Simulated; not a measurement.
**KCl: a single point and what it writes**

Aim: for KCl, a database entry, slightly rescaled, find its forces and stress, its levels, and how its atoms share the electrons. The atoms and the cell stay fixed.

The COD cell was measured well above room temperature, so it is larger than a cold one.

Program: an electronic-structure code. Level of theory: DFT, r2SCAN, no spin polarisation, plane waves, PAW. These are calculated values, not measurements.

## (1) The structure

The structure is cubic, space group Fm-3m (No. 225). The conventional cell has a = 6.446 Å, b = 6.446 Å, c = 6.446 Å, α = 90.00°, β = 90.00°, γ = 90.00°. K (site symmetry m-3m) is surrounded by 6 Cl at 3.22 Å. Cl (site symmetry m-3m) is surrounded by 6 K at 3.22 Å.

As a file:

```
K Cl
1.0
     0.00000    3.22306    3.22306
     3.22306    0.00000    3.22306
     3.22306    3.22306    0.00000
K Cl
1 1
Direct
  0.00000 0.00000 0.00000
  0.50000 0.50000 0.50000
```

It is a restart: the density comes from an earlier run on this cell.

## (2) The run

The input, input.yaml:

```yaml
crystal:
  lattice:
    - [0.0, 3.22306402, 3.22306402]
    - [3.22306402, 0.0, 3.22306402]
    - [3.22306402, 3.22306402, 0.0]
  atoms:
    - { symbol: K, position: [0.0, 0.0, 0.0] }
    - { symbol: Cl, position: [0.5, 0.5, 0.5] }
  symmetry: { tolerance: 0.0003 }
kpoints:
  mp_grid: { grid: [7, 7, 7], shift: [0, 0, 0] }
  band_path:
    path:
      - [0.0, 0.0, 0.0]
      - [0.5, 0.0, 0.5]
      - [0.625, 0.25, 0.625]
      - [0.375, 0.375, 0.75]
      - [0.0, 0.0, 0.0]
      - [0.5, 0.5, 0.5]
      - [0.5, 0.25, 0.75]
      - [0.5, 0.0, 0.5]
    npoints: 8
magnetization:
  spin_polarized: false
scf:
  occupations: { method: gaussian, width: 0.0183 }
  lower_state_search: "off"
  max_iter: 200
hamiltonian:
  pseudopotentials: { kind: paw }
  xc: r2scan
basis:
  ecutwfc: 500
  fft_grid_basis: typed
output:
  forces: true
  stress: true
  eigenvalues: true
  bader: true
  populations: true
  elf: true
  write_potential: true
  volumetric_format: npy
  dos:
    e_range: [-12, 8]
    de: 0.05
    projected: { site_lists: { Cl: [Cl], K: [K] } }
checkpoint:
  read: saved_state
```

**Question.** What will these runs give? Wanted: largest force; pressure; gap; Bader charges.

The runs gave:

```
                                      quantity                value
                                 largest force           0.000 eV/Å
                                      pressure             -1.2 GPa
formation energy (elements from separate runs)        -2.23 eV/atom
                           gap (mesh and path)      5.58 eV, direct
                                 Bader charges  K +0.87, Cl -0.87 e
```

There is a gap of 5.58 eV, direct at the points sampled; within 0.7 eV of the edges the states project mainly on Cl p (97 %) below and K s (80 %) and Cl s (14 %) above. A semilocal functional usually gives too small a gap. By Bader's partition K gives up most (+0.87 e) and Cl takes most (-0.87 e). At the density minimum between K and Cl (3.22 Å) the ELF is 0.03 and the density 0.07 e/Å³, a closed-shell (ionic or weak) contact. At -1.2 GPa the cell is stretched and would shrink.

A measured gap of KCl is 8.68 eV (a printed reference work, monograph); the calculated 5.58 eV misses it by -35.7 %. The calculation is for zero temperature, without spin-orbit coupling, at a pressure of -1.2 GPa, and reads a Kohn-Sham gap on the points sampled.

**Sources of the measured values.**

From a printed reference work, monograph, for a bulk crystal of KCl: band gap 8.68 eV.

Cost: the run behind this (2 atoms in its input) took 10 s of wall time on one thread (processor not recorded). The program was a development build.
